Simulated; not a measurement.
# CdTe: band edges up the ladder

How do gap and band edges of CdTe move from rung to rung, and at what price?

Computed with an electronic-structure code (DFT PBEsol, scalar-relativistic, plane waves, PAW, unless a step's input says otherwise).

That is the level of the relaxation; later steps name their own.

**Measured values to compare with.**

**Q: What is the structure, and how large is the cell?**

A: The phase is cubic zinc blende, space group $F\bar{4}3m$, and the compiled cell edge at room temperature is $a = 6.4805 \pm 0.0004$ Å [1]. A static, zero-kelvin cell should be smaller by several thousandths of an ångström, because thermal expansion and zero-point motion both enlarge the measured one; that is well beyond the quoted uncertainty. In a nanocrystalline quantum-dot film on ZMO/CdS, annealed at low temperature, electron microscopy gives a (111) spacing of about $0.369$ nm [13]. This is a little over 1% below the spacing implied by the bulk cell, and is a doubtful guide to the ideal crystal.

**Q: What are the band gap and the nearby optical energies?**

A: The compiled gap is $1.606$ eV at 2 K [3], and the free-exciton binding energy is $10$ meV [6]. An exciton line therefore lies below the gap by that amount. Spin-orbit splitting raises the valence-band top, so a calculation without it should give a gap larger by about $0.3$ eV, other things being equal. Zero-point motion lowers the measured gap further. The $E_1$ transition is put at $3.44$ eV at 77 K and $3.28$ eV at room temperature [5], a fall of $0.16$ eV on warming.

**Q: What are the zone-centre phonons and the dielectric constants?**

A: Compiled room-temperature Raman values are $140$ cm$^{-1}$ for the TO mode and $169$ cm$^{-1}$ for the LO mode [2]. A second compilation has $140$ and $170$ cm$^{-1}$ [5], and infrared reflectivity also gives $140$ cm$^{-1}$ for TO [10]. The static relative permittivity is $10.2$ [4] and the high-frequency constant $7.2$ [7], both at room temperature. With the TO and LO frequencies above, they satisfy the Lyddane–Sachs–Teller relation to within a few per cent. Like the other figures from reference works, these suit a general comparison better than a fine test.

**Q: How stiff is the crystal, and how do its bands respond to shear?**

A: The compiled elastic constants are $C_{11} = 53.3$, $C_{12} = 36.5$ and $C_{44} = 20.4$ GPa [9]. The first two imply a bulk modulus of about $42$ GPa, as also tabulated [8]. For the valence-band shear deformation potential $b$, one paper quotes two earlier experimental results, $-1.05 \pm 0.01$ eV and $1.24$ eV, the second printed without a minus sign [12]. Their magnitudes differ by roughly $0.2$ eV. The same paper describes its own result as close to the first [12].

**Q: What happens under pressure?**

A: In a Bridgman-grown n-type single crystal compressed at room temperature, resistivity, carrier density and mobility change abruptly at about $4$ GPa [11]. The authors assign this to the transition to the rock-salt phase and find it in agreement with X-ray diffraction [11]. An onset seen on compression can lie above the equilibrium pressure that calculated enthalpies give.

Sources

[1] a printed reference work, on crystal structures and unit cells of minerals
[2] a printed reference work, on zone-centre phonons in semiconductors and insulators
[3] a printed reference work, on properties of compound semiconductors and elemental semiconductors
[4] a printed reference work, on semiconductor lattice properties for microwave transistors
[5] a printed reference work, on Raman scattering in narrow gap semiconductors
[6] a printed reference work, on luminescence-related properties of II-VI compound semiconductors
[7] a printed reference work, on mercury cadmium telluride alloy properties for infrared detectors
[8] a printed reference work, on semiconductor families for infrared photodetectors
[9] a printed reference work, on elastic constants of cubic semiconductor crystals
[10] a printed reference work, on infrared lattice optical properties of polar semiconductors
[11] "Hall-effect and resistivity measurements in CdTe and ZnTe at high pressure: Electronic structure of impurities in the zincblende phase and the semi-metallic or metallic character of the high-pressure phases" (2010, arXiv:1009.4304)
[12] "Angle-resolved optically detected magnetic resonance as a tool for strain determination in nanostructures" (2021, arXiv:2106.06451)
[13] "Study on the Aqueous CdTe Quantum Dots Solar Device Deposited by Blade Coating on Magnesium Zinc Oxide Window Layer" (2022, doi:10.3390/nano12091523)

The values used for the comparison:

From “Photoluminescence characteristics of Cd1-xMnxTe single crystals grown by the vertical Bridgman method”, 2012, pmc:3275455, for a bulk crystal of CdTe at 0 K: band gap 1.592 eV (an exciton energy, a little under the gap).

From “Electronic structure, structural and optical properties of thermally evaporated CdTe thin films”, 2006, arxiv:cond-mat/0608141, for a bulk crystal of CdTe: lattice constant a 6.482 Å.

How close the calculation comes is told below.

## 1. The starting structure

Symmetry: F-43m, No. 216, cubic system. The conventional cell has a = 6.410 Å, b = 6.410 Å, c = 6.410 Å, α = 90.00°, β = 90.00°, γ = 90.00°. Cd (site symmetry -43m) has 4 Te at 2.78 Å as nearest neighbours. Te (site symmetry -43m) is surrounded by 4 Cd at 2.78 Å.

Structure file:

```cif
data_structure
_symmetry_space_group_name_H-M 'P 1'
_symmetry_Int_Tables_number 1
_cell_length_a 4.5326
_cell_length_b 4.5326
_cell_length_c 4.5326
_cell_angle_alpha 60.000
_cell_angle_beta 60.000
_cell_angle_gamma 60.000
_cell_volume 65.84
loop_
_atom_site_label
_atom_site_type_symbol
_atom_site_fract_x
_atom_site_fract_y
_atom_site_fract_z
_atom_site_occupancy
Cd1 Cd 0.00000 0.00000 0.00000 1
Te1 Te 0.25000 0.25000 0.25000 1
```

## 2. A first look at the start

File input.yaml:

```yaml
crystal:
  lattice:
    - [0.0, 3.205, 3.205]
    - [3.205, 0.0, 3.205]
    - [3.205, 3.205, 0.0]
  atoms:
    - { symbol: Cd, position: [0.0, 0.0, 0.0] }
    - { symbol: Te, position: [0.25, 0.25, 0.25] }
basis:
  ecutwfc: 420
kpoints:
  mp_grid: { grid: [6, 6, 6] }
hamiltonian:
  xc: pbesol
scf:
  occupations: { method: gaussian, width: 0.1 }
output:
  forces: true
  stress: true
  eigenvalues: true
```

The run is started by

```
dft run input.yaml --threads 2 --pin off --max-ram 5120MiB --backend cpu --events-out ev --progress --plain --runs-dir out
```

Output, shortened:

```text
Warning: RAYON_NUM_THREADS=2 ignored (pool sized by the plan → 2); use --threads N
[...]
Pseudopotentials: kind: paw
Pseudopotential: Cd, paw, valence charge 20, recommended cutoff 420 eV (normal), Cd.paw
Pseudopotential: Te, paw, valence charge 16, recommended cutoff 420 eV (normal), Te.paw
Functional definition: PBEsol
[...]
Crystal: 2 atoms, lattice volume = 65.844 Å³
Basis set: ecut = 420 eV, 1243 PW (Γ), exchange–correlation on 64×64×64 points (8 copies of the dense FFT grid, shifted against one another)
Bands: 22, of which v1, the nominal top of the filled ones, is band 18 counted from 1 (17 counted from 0)
Symmetry: 24 space group operations
Space group: F-43m (ITA 216), of the structure as read, at distance tolerance 4.0e-5 Å
[...]
SCF iter   6: F=-15086.324578 eV  HF=-15086.324578 eV  |F-HF|=4.45e-9  |Δ(HF+E_count)|=   2.50e-7  Δρ=4.71e-6  dr2=9.33e-9  ethr=2.78e-10  ⟨swp⟩=6.9  Hψ=1604  notcnv=0
[...]
SCF converged after 6 iterations
Free energy (F): -15086.324578 eV
[...]
E sigma→0 (E₀):  -15086.324578 eV
Fermi energy:    8.185813 eV
[...]
--- Forces (eV/Å), atoms counted from 1 ---
  atom   1  Cd     0.00000000    -0.00000000    -0.00000000
  atom   2  Te    -0.00000000     0.00000000     0.00000000
[...]
--- Stress (GPa, compression-positive) ---
        1.686969       0.000000      -0.000000
       -0.000000       1.686969       0.000000
       -0.000000       0.000000       1.686969
  P = ⅓ Tr σ = 1.6870 GPa (16.870 kbar)
--- Band table (eV; the first three rows and the last of 16) ---
[... band rows left out ...]
[...]
```

It took 2.8 s on 2 threads of AMD EPYC (Zen 3), shared host; peak memory 0.36 GiB.

The probe gives pressure 1.7 GPa, largest force 0.00 eV/Å, gap on this mesh 0.76 eV. The gap decides the next run's mesh: 8×8×8 points and a smearing of 0.02 eV.

[end of part 1 of 4]
